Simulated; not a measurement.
# SiC: stress in a strained cell

Aim: deform SiC (zz strain of -2 %) and compute stress, forces and field gradients with LAPW, PAW and all-electron datasets made for the crystal.

Program: an electronic-structure code. Level of theory: DFT PBEsol, scalar-relativistic. These are calculated values, not measurements.

**What is known from experiment.**

The hexagonal space group P6₃mc covers several stackings of SiC, so each value below belongs to the polytype named.

For 6H at 292 K, polarised infrared reflectance puts the E1(TO) mode at 797.5 cm⁻¹ and the LO mode for E ⊥ c at a wavelength of 10.26 µm [2]. The TO value is a one-oscillator fit to a gray crystal, with reflectance scaled to a 97% maximum; the colour is linked to impurities that should not affect the main band [2].

For E ∥ c, A1(TO) is fitted at 787.8 cm⁻¹; its position is hard to constrain but clearly below that for E ⊥ c [2]. The corresponding A1(LO) is 966.9 cm⁻¹ with one oscillator and 968.9 cm⁻¹ with four [2]. Compiled 6H dielectric constants along c are 10.03 (static) and 6.70 (high-frequency) [3]. Their ratio, about 1.5, matches the squared LO/TO frequency ratio; this is a consistency check rather than independent support, since static constants of SiC are commonly derived from phonon frequencies by this very relation.

The four-oscillator fit adds weak features at 836.0 (broad), 883.7 and 888.5 cm⁻¹; the source suggests that impurities are connected with the strength of the folded modes [2]. A synthetic moissanite gem shows a further weak mode at 970.0 cm⁻¹ for E ⊥ c, which the source finds consistent with zone folding [2].

Hard X-ray photoemission from n-type 4H wafers, through about 10 nm of annealed SiO₂ on the Si face, gives C 1s at 282.7 eV, alike for four annealing atmospheres [6]. For the N₂-annealed sample, Si 1s lies at 1840.5 ± 0.1 eV, and Si 2s at 151.8 and 151.9 ± 0.1 eV with 6 and 4 keV photons [6]. These energies depend on the Fermi level, so splittings compare better with theory than absolute positions.

Compiled 6H bond lengths are 1.886 Å (three bonds) and 1.894 Å (along the stacking axis) [7]. Compiled cyclotron-resonance masses for 6H are 0.66 ± 0.02 (perpendicular) and 1.85 ± 0.03 m₀ (parallel) for holes, and 0.48 ± 0.02 m₀ for electrons (perpendicular) [8].

The compiled 6H indirect gap, 3.02 eV, is labelled room temperature [4] but matches the known low-temperature excitonic gap. Zero-point motion and exciton binding both place such an edge below a static quasiparticle gap.

Raman lines of a natural 6H grain from siliceous breccia include A1(LO) at 963.0 ± 0.3 cm⁻¹, below both infrared results, and E2(TO) at 762.0 and 783.0 ± 0.3 cm⁻¹ [1]. The E2 lines are unusual, lying some 5 cm⁻¹ below their customary positions.

Several compiled values are doubtful. The 4H c axis of 10.053 Å [3] is roughly 0.3% short. The 6H expansion along a, 4.3 × 10⁻⁶ /K [5], is too high for room temperature, where about 3 × 10⁻⁶ /K is usual. The 4H exciton binding energy of 35 meV [9] compares with a usual 20 meV. The 6H "optical phonon energy" of 0.104 eV [10] falls between the zone-centre TO and LO energies and represents neither.

Sources

[1] "Insight into the structural, elastic and electronic properties of a new orthorhombic 6O-SiC polytype" (2020, doi:10.1038/s41598-020-64415-4)
[2] "Optical properties of silicon carbide for astrophysical applications I. New laboratory infrared reflectance spectra and optical constants" (2008, arXiv:0803.1210)
[3] a printed reference work, on basic parameters of silicon carbide polytypes
[4] a printed reference work, on semiconductor band gaps, excitons and lattice parameters
[5] a printed reference work, on material properties of III-nitride semiconductors and SiC
[6] "Effects of nitridation on SiC/SiO$_2$ structures studied by hard X-ray photoelectron spectroscopy" (2019, arXiv:1912.06592)
[7] a printed reference work, on structural, mechanical and thermal properties of silicon carbide polytypes
[8] a printed reference work, on effective masses and transport in group IV semiconductors
[9] a printed reference work, on zinc oxide ultraviolet photodetectors and wide-gap semiconductors
[10] a printed reference work, on MESFET devices and semiconductor material properties

This is context; the session makes no direct comparison.

### Step 1. The starting structure

The structure is hexagonal, space group P6_3mc (No. 186). Conventional cell: a = 3.076 Å, b = 3.076 Å, c = 5.048 Å, α = 90.00°, β = 90.00°, γ = 120.00°. Si (site symmetry 3m) is surrounded by 4 C at 1.87 to 1.94 Å. C (site symmetry 3m) is surrounded by 4 Si at 1.87 to 1.94 Å.

As a file:

```xyz
4
Lattice="3.0760 0.0000 0.0000 -1.5380 2.6639 0.0000 0.0000 0.0000 5.0480" Properties=species:S:1:pos:R:3 pbc="T T T"
Si    0.0000    1.7759    0.0000
Si    1.5380    0.8880    2.5240
C     0.0000    1.7759    1.9435
C     1.5380    0.8880    4.4675
```

Atoms are numbered in the order of the input: Si1, Si2, C3, C4.

### Step 2. The deformed structure

Space group P6_3mc before, P6_3mc after.

### Step 3. Full-potential LAPW

input.yaml reads:

```yaml
crystal:
  lattice:
    - [3.0759982064, 0.0, 0.0]
    - [-1.5379991032, 2.6638925888, 0.0]
    - [0.0, 0.0, 4.94704]
  atoms:
    - { symbol: Si, position: [0.3333333333, 0.6666666667, 0.0] }
    - { symbol: Si, position: [0.6666666667, 0.3333333333, 0.5] }
    - { symbol: C, position: [0.3333333333, 0.6666666667, 0.385] }
    - { symbol: C, position: [0.6666666667, 0.3333333333, 0.885] }
kpoints:
  mp_grid: { grid: [15, 15, 8] }
  band_path:
    path:
      - [0.0, 0.0, 0.0]
      - [0.5, 0.0, 0.0]
      - [0.3333333333, 0.3333333333, 0.0]
      - [0.0, 0.0, 0.0]
      - [0.0, 0.0, 0.5]
      - [0.5, 0.0, 0.5]
      - [0.3333333333, 0.3333333333, 0.5]
      - [0.0, 0.0, 0.5]
      - [0.5, 0.0, 0.5]
    npoints: 5
scf:
  occupations: { method: fermi_dirac, width: 0.08 }
hamiltonian:
  xc: pbesol
  pseudopotentials: { kind: all_electron, lapw: { basis_error: 0.001 } }
output:
  forces: true
  stress: true
  eigenvalues: true
```

Command:

```sh
$ dft run input.yaml --threads 1 --pin off --max-ram 4096MiB --backend cpu --events-out ev --progress --plain --runs-dir out
```

Log, shortened:

```text
LAPW: plane waves up to 9.694 Å⁻¹, error target 1.0e-3 eV per atom; small_component_spin mean_spin; C in spheres of 0.873 Å, 6 of its electrons in bands, Dirac shells []; Si in spheres of 0.992 Å, 12 of its electrons in bands, Dirac shells []
[...]
Pseudopotentials: kind: all_electron
Pseudopotential: Si, LAPW, valence charge 12, Koelling and Harmon's equation, gaussian nucleus
Pseudopotential: C, LAPW, valence charge 6, Koelling and Harmon's equation, gaussian nucleus
Functional definition: PBEsol
[...]
Crystal: 4 atoms, lattice volume = 40.537 Å³
Basis set: ecut = 358.0609055118408 eV, 615 PW (Γ), exchange–correlation at level 2
Bands: 22, of which v1, the nominal top of the filled ones, is band 18 counted from 1 (17 counted from 0)
Symmetry: 12 space group operations
Space group: P63mc (ITA 186), of the structure as read, at distance tolerance 3.4e-5 Å
k-points: 135 of 1800 (time reversal used)
[...]
SCF iter   1: F=—  HF=-17825.984235 eV  |F-HF|=—  |Δ(HF+E_count)|=         —  Δρ=1.43e-1  dr2=9.75e0  ethr=2.71e-2  ⟨swp⟩=2.0  Hψ=20888  notcnv=0
[...]
the basis was enlarged: its passes take 267.6 KiB over the memory plan, 1 of 1 planned eigensolver slots
[...]
SCF iter   7: F=-17822.152901 eV  HF=-17822.152901 eV  |F-HF|=4.33e-10  |Δ(HF+E_count)|=   1.48e-7  Δρ=1.46e-6  dr2=3.98e-10  ethr=1.25e-9  ⟨swp⟩=3.0  Hψ=8159  notcnv=0
[...]
NSCF: frozen V_eff on 41 k-points
SCF converged after 7 iterations
Free energy (F): -17822.152901 eV
[...]
E sigma→0 (E₀):  -17822.152901 eV
Entropy (-TS):   -0.000000 eV (-0.000 meV/atom)
Fermi energy:    12.428204 eV
[...]
--- Forces (eV/Å), atoms counted from 1 ---
  atom   1  Si     0.00000000     0.00000000     0.58253181
  atom   2  Si     0.00000000    -0.00000000     0.58253181
  atom   3  C     -0.00000000     0.00000000    -0.58253362
  atom   4  C     -0.00000000    -0.00000000    -0.58253362
[...]
--- Stress (GPa, compression-positive) ---
        2.706457      -0.000000       0.000000
       -0.000000       2.706457      -0.000000
        0.000000      -0.000000       8.056619
  P = ⅓ Tr σ = 4.4898 GPa (44.898 kbar)
--- Band table (eV; the first three rows and the last of 135) ---
  k-point 0: bands = ["-251.1142", "-251.1142", "-121.6899", "-121.6898", "-77.9835", "-77.9815", "-77.9647", "-77.9647", "-77.9643", "-77.9643", "-4.6156", "-0.8250", "2.4373", "9.5973", "9.5973", "11.0004", "11.0004", "11.3672", "15.6998", "17.6665", "17.6665", "17.7354"]
[...]
```

It took 73 s on 1 thread of Intel Xeon Platinum 8259CL at 2.50GHz (Skylake/Cascade Lake), shared host; peak memory 0.59 GiB.

In short: pressure 4.49 GPa; gap 2.10 eV, indirect from Γ to K; largest force 0.583 eV/Å.

### Step 4. PAW with frozen cores

input.yaml reads:

```yaml
crystal:
  lattice:
    - [3.0759982064, 0.0, 0.0]
    - [-1.5379991032, 2.6638925888, 0.0]
    - [0.0, 0.0, 4.94704]
  atoms:
    - { symbol: Si, position: [0.3333333333, 0.6666666667, 0.0] }
    - { symbol: Si, position: [0.6666666667, 0.3333333333, 0.5] }
    - { symbol: C, position: [0.3333333333, 0.6666666667, 0.385] }
    - { symbol: C, position: [0.6666666667, 0.3333333333, 0.885] }
kpoints:
  mp_grid: { grid: [15, 15, 8] }
scf:
  occupations: { method: fermi_dirac, width: 0.08 }
hamiltonian:
  xc: pbesol
  pseudopotentials: { kind: paw }
output:
  forces: true
  stress: true
  eigenvalues: true
  efg: { contact_densities: true }
```

Command:

```sh
$ dft run input.yaml --threads 1 --pin off --max-ram 4096MiB --backend cpu --events-out ev --progress --plain --runs-dir out
```

Log:

```text
Engine: dft
Pseudopotentials: kind: paw
Pseudopotential: Si, paw, valence charge 4, recommended cutoff 420 eV (normal)
Pseudopotential: C, paw, valence charge 4, recommended cutoff 420 eV (normal)
[... 1 set-up line as earlier in the session ...]
  exchange = pbesol_x
  correlation = pbesol_c
Crystal: 4 atoms, lattice volume = 40.537 Å³
Basis set: ecut = 420 eV, 785 PW (Γ), exchange–correlation on 48×48×72 points (8 copies of the dense FFT grid, shifted against one another)
Bands: 12, of which v1, the nominal top of the filled ones, is band 8 counted from 1 (7 counted from 0)
[... 2 set-up lines as earlier in the session ...]
k-points: 135 of 1800 (time reversal used)
Non-local potential: Si, projectors of the file, l = 0: 2, l = 1: 2, l = 2: 2
Non-local potential: C, projectors of the file, l = 0: 2, l = 1: 2, l = 2: 1
PAW form: soft (Blöchl's): semilocal exchange-correlation on the pseudo side does not see the compensation charge
PAW frozen core: Si, regenerated for the run's functional, and the local potential with it (the file was generated under x = pbe(κ = 0.804, μ = 0.2195149727645171), c = pbe(β = 0.06672455060314922))
PAW frozen core: C, regenerated for the run's functional, and the local potential with it (the file was generated under x = pbe(κ = 0.804, μ = 0.2195149727645171), c = pbe(β = 0.06672455060314922))
PAW one-centre angular grid: Si, 110 points (default); XC on 64 Gauss nodes
PAW one-centre angular grid: C, 110 points (default); XC on 64 Gauss nodes
Initial density: superposition of atomic densities (neutral atoms: chi_scale 0, normalization atom), corrected by the library's trained network
Initial wavefunctions: pseudopotential atomic-orbital guess
Functional: x = pbesol(κ = 0.804, μ = 0.12345679012345678), c = pbesol(β = 0.046)
SCF iter   1: F=—  HF=-1737.365729 eV  |F-HF|=—  |Δ(HF+E_count)|=         —  Δρ=8.14e-3  dr2=3.25e-2  ethr=1.77e-3  ⟨swp⟩=5.1  Hψ=10549  notcnv=0
preconditioner: auto → none  [insulator: Δε(μ)=1.985 eV  Ē_g=11.938 eV  σ=0.080 eV  W_gap=1.00  n_scr=2 (ndim 8)  ℏωp=23.3 eV  f_vac=0.000  D(μ)=0.00/eV (n_scr^D=0)  ε∞_Penn≈4.8]
SCF iter   2: F=—  HF=-1737.356651 eV  |F-HF|=—  |Δ(HF+E_count)|=   9.08e-3  Δρ=2.24e-3  dr2=1.57e-3  ethr=2.03e-4  ⟨swp⟩=2.7  Hψ=3956  notcnv=0
SCF iter   3: F=—  HF=-1737.356227 eV  |F-HF|=—  |Δ(HF+E_count)|=   4.24e-4  Δρ=7.41e-4  dr2=1.55e-4  ethr=9.82e-6  ⟨swp⟩=2.0  Hψ=2470  notcnv=0
SCF iter   4: F=—  HF=-1737.356224 eV  |F-HF|=—  |Δ(HF+E_count)|=   2.64e-6  Δρ=1.09e-4  dr2=2.37e-6  ethr=9.70e-7  ⟨swp⟩=2.0  Hψ=2696  notcnv=0
SCF iter   5: F=—  HF=-1737.356214 eV  |F-HF|=—  |Δ(HF+E_count)|=   1.04e-5  Δρ=7.75e-6  dr2=1.93e-8  ethr=1.48e-8  ⟨swp⟩=2.1  Hψ=2711  notcnv=0
SCF iter   6: F=-1737.356214 eV  HF=-1737.356214 eV  |F-HF|=5.91e-12  |Δ(HF+E_count)|=   2.75e-9  Δρ=2.36e-6  dr2=1.21e-9  ethr=1.20e-10  ⟨swp⟩=1.9  Hψ=5498  notcnv=0
SCF 1 converged in 6 iterations: F = -1737.356214 eV  dr2 = 1.21e-9
SCF converged after 6 iterations
Free energy (F): -1737.356214 eV
Harris-Foulkes:  -1737.356214 eV  (|F-HF|=5.91e-12)
Internal energy: -1737.356214 eV  (E = F + TS)
E sigma→0 (E₀):  -1737.356214 eV
Entropy (-TS):   -0.000000 eV (-0.000 meV/atom)
Fermi energy:    11.120984 eV
--- Per-component energies (eV) ---
  E_band       = 59.603711
  E_kinetic    = 272.988851
  E_local      = -207.193953  (includes V_loc(G=0)·N_el)
  E_nonlocal   = 104.418840
  E_hartree    = 63.783557
  E_xc         = -210.078902
  E_vxc        = -219.374813  (∫ρ·V_xc dr)
  E_paw        = -1188.853473  (= ΣΔE_a)
  E_vpaw       = -18.802143  (= ΣTr[D̂ρ^β])
  E_aug_tail   = 0.000028  (compensation charges beyond the density's cutoff)
  E_ewald      = -572.526484
  E_core_change = 0.105322  (= ΣΔE_core)
  E_smearing   = -0.000000  (= −TS)
  E_closure    = 0.000000  (closes the sum)
  Σ components = -1737.356214   (vs F -1737.356214, Δ=0.00e0)
--- Forces (eV/Å), atoms counted from 1 ---
  atom   1  Si     0.00000000     0.00000000     0.58302162
  atom   2  Si    -0.00000000    -0.00000000     0.58302162
  atom   3  C     -0.00000000     0.00000000    -0.58302630
  atom   4  C     -0.00000000    -0.00000000    -0.58302630
  max |Σ_I F_I| component: 9.37e-6 eV/Å
--- Stress (GPa, compression-positive) ---
        2.776748       0.000000      -0.000000
        0.000000       2.776748       0.000000
       -0.000000       0.000000       8.089919
  P = ⅓ Tr σ = 4.5478 GPa (45.478 kbar)
--- PAW observables at the nuclei: V_zz in 10²¹ V/m², potentials from the cell's mean, atoms counted from 1 ---
  atom   1  Si V_zz =    +1.049115   η = 0.0000   by run symmetry: allowed
            electrostatic potential = -1362.495905 V   contact ρ = 12757.704348 e/Å³
  atom   2  Si V_zz =    +1.049115   η = 0.0000   by run symmetry: allowed
            electrostatic potential = -1362.495905 V   contact ρ = 12757.704348 e/Å³
  atom   3  C  V_zz =    -0.040967   η = 0.0000   by run symmetry: allowed
            electrostatic potential = -418.819288 V   contact ρ = 859.767187 e/Å³
  atom   4  C  V_zz =    -0.040967   η = 0.0000   by run symmetry: allowed
            electrostatic potential = -418.819288 V   contact ρ = 859.767187 e/Å³
--- Band table (eV; the first three rows and the last of 135) ---
  k-point 0: bands = ["-5.9224", "-2.1312", "1.1311", "8.2911", "8.2911", "9.6928", "9.6928", "10.0599", "14.3898", "16.3628", "16.3628", "16.4163"]
  k-point 1: bands = ["-5.8421", "-2.4959", "1.6247", "8.3368", "8.3368", "9.6251", "9.6307", "9.6307", "14.4653", "16.3812", "16.3812", "16.6934"]
  k-point 2: bands = ["-5.6026", "-3.2324", "2.7427", "8.4698", "8.4698", "8.5364", "9.4573", "9.4573", "14.6901", "16.4689", "16.4689", "16.7922"]
  k-point 134: bands = ["-1.0047", "-1.0047", "1.9039", "1.9039", "3.9856", "3.9856", "8.3016", "8.3016", "14.9926", "14.9926", "16.0210", "16.0210"]
```

Wall time 6.9 s (1 thread of Intel Xeon Platinum 8259CL at 2.50GHz (Skylake/Cascade Lake), shared host); peak memory 0.45 GiB.

This run gives: pressure 4.55 GPa; gap on the k mesh 2.10 eV; largest force 0.583 eV/Å; Vzz Si1 1.05 (η = 0.00), C3 -0.04 (η = 0.00) (10²¹ V/m²).

(Continued in part 2 of 2.)
